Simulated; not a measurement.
**PbO2: properties at the relaxed cell**

Aim: for PbO2, fit an equation of state.

Computed with an electronic-structure code (DFT PBEsol, scalar-relativistic, plane waves, PAW, unless a step's input says otherwise).

## Step 1: Starting point

Symmetry: P4_2/mnm, No. 136, tetragonal system. Conventional cell: a = 4.997 Å, b = 4.997 Å, c = 3.411 Å, α = 90.00°, β = 90.00°, γ = 90.00°. Around Pb (site symmetry mmm) lie 6 O at 2.17 to 2.18 Å. Around O (site symmetry m2m) lie 3 Pb at 2.17 to 2.18 Å.

As a file:

```
Pb O
1.0
     4.99732    0.00000    0.00000
     0.00000    4.99732    0.00000
     0.00000    0.00000    3.41148
Pb O
2 4
Direct
  0.00000 0.00000 0.00000
  0.50000 0.50000 0.50000
  0.30762 0.30762 0.00000
  0.19238 0.80762 0.50000
  0.69238 0.69238 0.00000
  0.80762 0.19238 0.50000
```

This cell was relaxed beforehand with the same method: volume 14.20 Å³/atom, gap on the mesh none (metal).

## Step 2: Volume × 0.97

File input.yaml:

```yaml
crystal:
  lattice:
    - [4.9468396641, 0.0, 0.0]
    - [0.0, 4.9468396641, 0.0]
    - [0.0, 0.0, 3.3770174976]
  atoms:
    - { symbol: Pb, position: [0.0, 0.0, 0.0] }
    - { symbol: Pb, position: [0.5, 0.5, 0.5] }
    - { symbol: O, position: [0.3076244509, 0.3076244509, 0.0] }
    - { symbol: O, position: [0.1923755491, 0.8076244509, 0.5] }
    - { symbol: O, position: [0.6923755491, 0.6923755491, 0.0] }
    - { symbol: O, position: [0.8076244509, 0.1923755491, 0.5] }
basis:
  ecutwfc: 420
kpoints:
  mp_grid: { grid: [8, 8, 10] }
hamiltonian:
  xc: pbesol
scf:
  occupations: { method: gaussian, width: 0.1 }
output:
  forces: true
  stress: true
  eigenvalues: true
relax:
  adjacent_minimum: "off"
  f_tol: 0.01
  max_steps: 30
  cell: { stress_tol: 0.1, fix: [volume] }
```

Started as:

```sh
$ dft run input.yaml --threads 1 --pin off --max-ram 2560MiB --backend cpu --events-out ev --progress --plain --runs-dir out
```

## Step 3: The cell scaled to 1.03 of its volume

input.yaml: that of step 2 with these lines changed.

```diff
@@ -2,5 +2,5 @@
   lattice:
-    - [4.9468396641, 0.0, 0.0]
-    - [0.0, 4.9468396641, 0.0]
-    - [0.0, 0.0, 3.3770174976]
+    - [5.0468027513, 0.0, 0.0]
+    - [0.0, 5.0468027513, 0.0]
+    - [0.0, 0.0, 3.445258459]
   atoms:
```

## Step 4: Volume × 0.94

File input.yaml:

```yaml
crystal:
  lattice:
    - [4.8760173302, 0.0, 0.0]
    - [0.0, 4.8760173302, 0.0]
    - [0.0, 0.0, 3.36832988]
  atoms:
    - { symbol: Pb, position: [0.0, 0.0, 0.0] }
    - { symbol: Pb, position: [0.5, 0.5, 0.5] }
    - { symbol: O, position: [0.3072071781, 0.3072071781, 0.0] }
    - { symbol: O, position: [0.1927928219, 0.8072071781, 0.5] }
    - { symbol: O, position: [0.6927928219, 0.6927928219, 0.0] }
    - { symbol: O, position: [0.8072071781, 0.1927928219, 0.5] }
basis:
  ecutwfc: 420
kpoints:
  mp_grid: { grid: [8, 8, 10] }
hamiltonian:
  xc: pbesol
scf:
  occupations: { method: gaussian, width: 0.1 }
output:
  forces: true
  stress: true
  eigenvalues: true
relax:
  adjacent_minimum: "off"
  f_tol: 0.01
  max_steps: 30
  cell: { stress_tol: 0.1, fix: [volume] }
```

## Step 5: The cell scaled to 1.06 of its volume

File input.yaml:

```yaml
crystal:
  lattice:
    - [5.1171070762, 0.0, 0.0]
    - [0.0, 5.1171070762, 0.0]
    - [0.0, 0.0, 3.4488483717]
  atoms:
    - { symbol: Pb, position: [0.0, 0.0, 0.0] }
    - { symbol: Pb, position: [0.5, 0.5, 0.5] }
    - { symbol: O, position: [0.3082733388, 0.3082733388, 0.0] }
    - { symbol: O, position: [0.1917266612, 0.8082733388, 0.5] }
    - { symbol: O, position: [0.6917266612, 0.6917266612, 0.0] }
    - { symbol: O, position: [0.8082733388, 0.1917266612, 0.5] }
basis:
  ecutwfc: 420
kpoints:
  mp_grid: { grid: [8, 8, 10] }
hamiltonian:
  xc: pbesol
scf:
  occupations: { method: gaussian, width: 0.1 }
output:
  forces: true
  stress: true
  eigenvalues: true
  write_density: true
  write_potential: true
  elf: true
  volumetric_format: npy
relax:
  adjacent_minimum: "off"
  f_tol: 0.01
  max_steps: 30
  cell: { stress_tol: 0.1, fix: [volume] }
```

## Step 6: The cell scaled to 0.91 of its volume

File input.yaml:

```yaml
crystal:
  lattice:
    - [4.8036772874, 0.0, 0.0]
    - [0.0, 4.8036772874, 0.0]
    - [0.0, 0.0, 3.3597811587]
  atoms:
    - { symbol: Pb, position: [0.0, 0.0, 0.0] }
    - { symbol: Pb, position: [0.5, 0.5, 0.5] }
    - { symbol: O, position: [0.3070491621, 0.3070491621, 0.0] }
    - { symbol: O, position: [0.1929508379, 0.8070491621, 0.5] }
    - { symbol: O, position: [0.6929508379, 0.6929508379, 0.0] }
    - { symbol: O, position: [0.8070491621, 0.1929508379, 0.5] }
basis:
  ecutwfc: 420
kpoints:
  mp_grid: { grid: [8, 8, 10] }
hamiltonian:
  xc: pbesol
scf:
  occupations: { method: gaussian, width: 0.1 }
output:
  forces: true
  stress: true
  eigenvalues: true
relax:
  adjacent_minimum: "off"
  f_tol: 0.01
  max_steps: 30
  cell: { stress_tol: 0.1, fix: [volume] }
```

## Step 7: Point at V/V0 = 1.10

File input.yaml:

```yaml
crystal:
  lattice:
    - [5.2013595849, 0.0, 0.0]
    - [0.0, 5.2013595849, 0.0]
    - [0.0, 0.0, 3.4639863563]
  atoms:
    - { symbol: Pb, position: [0.0, 0.0, 0.0] }
    - { symbol: Pb, position: [0.5, 0.5, 0.5] }
    - { symbol: O, position: [0.3091625462, 0.3091625462, 0.0] }
    - { symbol: O, position: [0.1908374538, 0.8091625462, 0.5] }
    - { symbol: O, position: [0.6908374538, 0.6908374538, 0.0] }
    - { symbol: O, position: [0.8091625462, 0.1908374538, 0.5] }
basis:
  ecutwfc: 420
kpoints:
  mp_grid: { grid: [8, 8, 10] }
hamiltonian:
  xc: pbesol
scf:
  occupations: { method: gaussian, width: 0.1 }
output:
  forces: true
  stress: true
  eigenvalues: true
relax:
  adjacent_minimum: "off"
  f_tol: 0.01
  max_steps: 30
  cell: { stress_tol: 0.1, fix: [volume] }
```

## Step 8: Point at V/V0 = 0.88

File input.yaml:

```yaml
crystal:
  lattice:
    - [4.7284147177, 0.0, 0.0]
    - [0.0, 4.7284147177, 0.0]
    - [0.0, 0.0, 3.3532721079]
  atoms:
    - { symbol: Pb, position: [0.0, 0.0, 0.0] }
    - { symbol: Pb, position: [0.5, 0.5, 0.5] }
    - { symbol: O, position: [0.3071782221, 0.3071782221, 0.0] }
    - { symbol: O, position: [0.1928217779, 0.8071782221, 0.5] }
    - { symbol: O, position: [0.6928217779, 0.6928217779, 0.0] }
    - { symbol: O, position: [0.8071782221, 0.1928217779, 0.5] }
basis:
  ecutwfc: 420
kpoints:
  mp_grid: { grid: [8, 8, 10] }
hamiltonian:
  xc: pbesol
scf:
  occupations: { method: gaussian, width: 0.1 }
output:
  forces: true
  stress: true
  eigenvalues: true
relax:
  adjacent_minimum: "off"
  f_tol: 0.01
  max_steps: 30
  cell: { stress_tol: 0.1, fix: [volume] }
```

(Steps that only read results are left out.)

**Question.** What will these runs give? Wanted: equilibrium volume of the fit; bulk modulus.

**Answer**, as computed:

| quantity | value |
| --- | --- |
| equilibrium volume of the fit | 14.21 Å³/atom |
| bulk modulus | 123 GPa |
| its pressure derivative | 5.7 |

What this shows: The fit puts the minimum at 14.21 Å³/atom with B = 123 GPa and B' = 5.7. Spin-orbit coupling is left out, which matters for the bands of Pb.

**Sources of the measured values.**

Reference works give two Pb–O bonds of 2.154 Å and four of 2.167 Å in the bulk crystal [2]. An older compiled distance of 2.16 Å [1] does not separate the two kinds. The compiled molar volume is 25.02 cm³ per mole of PbO₂ [3], which corresponds to a density of about 9.6 g/cm³. The compiled density of 9.64 g/cm³ [4] lies close to this; an older handbook figure of 9.375 g/cm³ at 298 K [5] is about 2% too low and is doubtful. Lead dioxide is commonly oxygen-deficient, so these compiled data can check a calculated structure but are not fine tests.

The core levels come from X-ray photoemission on electrodeposited films. On PVDF-coated carbon cloth, with the surface partly reduced to Pb(II), the fitted Pb(IV) 4f₇/₂ component lies at 136.71 eV and lattice O 1s at 528.7 eV, with C 1s set to 284.8 eV [6]. An SDS-modified film on titania nanotubes gives Pb 4f peaks at about 137.08 and 141.97 eV and lattice O 1s at 528.5 eV, with C 1s at 284.6 eV [7]. That paper interchanges the spin-orbit labels; the lower peak is 4f₇/₂.

On a common C 1s scale the O 1s energies coincide, but the Pb 4f₇/₂ energies differ by about 0.6 eV, perhaps because only the first study separates out a Pb(II) component. The 4f splitting of 4.89 eV [7] is independent of the energy reference and is the safest comparison; absolute binding energies also require core-hole relaxation in the calculation.

Sources

[1] a printed reference work, on interionic distances and crystal radii in ionic crystals
[2] a printed reference work, on interatomic distances in binary inorganic crystal structures
[3] a printed reference work, on High-pressure olivine to spinel transformations in oxides
[4] a printed reference work, on properties of lead minerals and lead oxides
[5] a printed reference work, on physical and thermodynamic data of inorganic compounds
[6] "Fabrication of PbO2/PVDF/CC Composite and Employment for the Removal of Methyl Orange" (2023, doi:10.3390/polym15061462)
[7] "Development of SDS-Modified PbO2 Anode Material Based on Ti3+ Self-Doping Black TiO2NTs Substrate as a Conductive Interlayer for Enhanced Electrocatalytic Oxidation of Methylene Blue" (2023, doi:10.3390/molecules28196993)
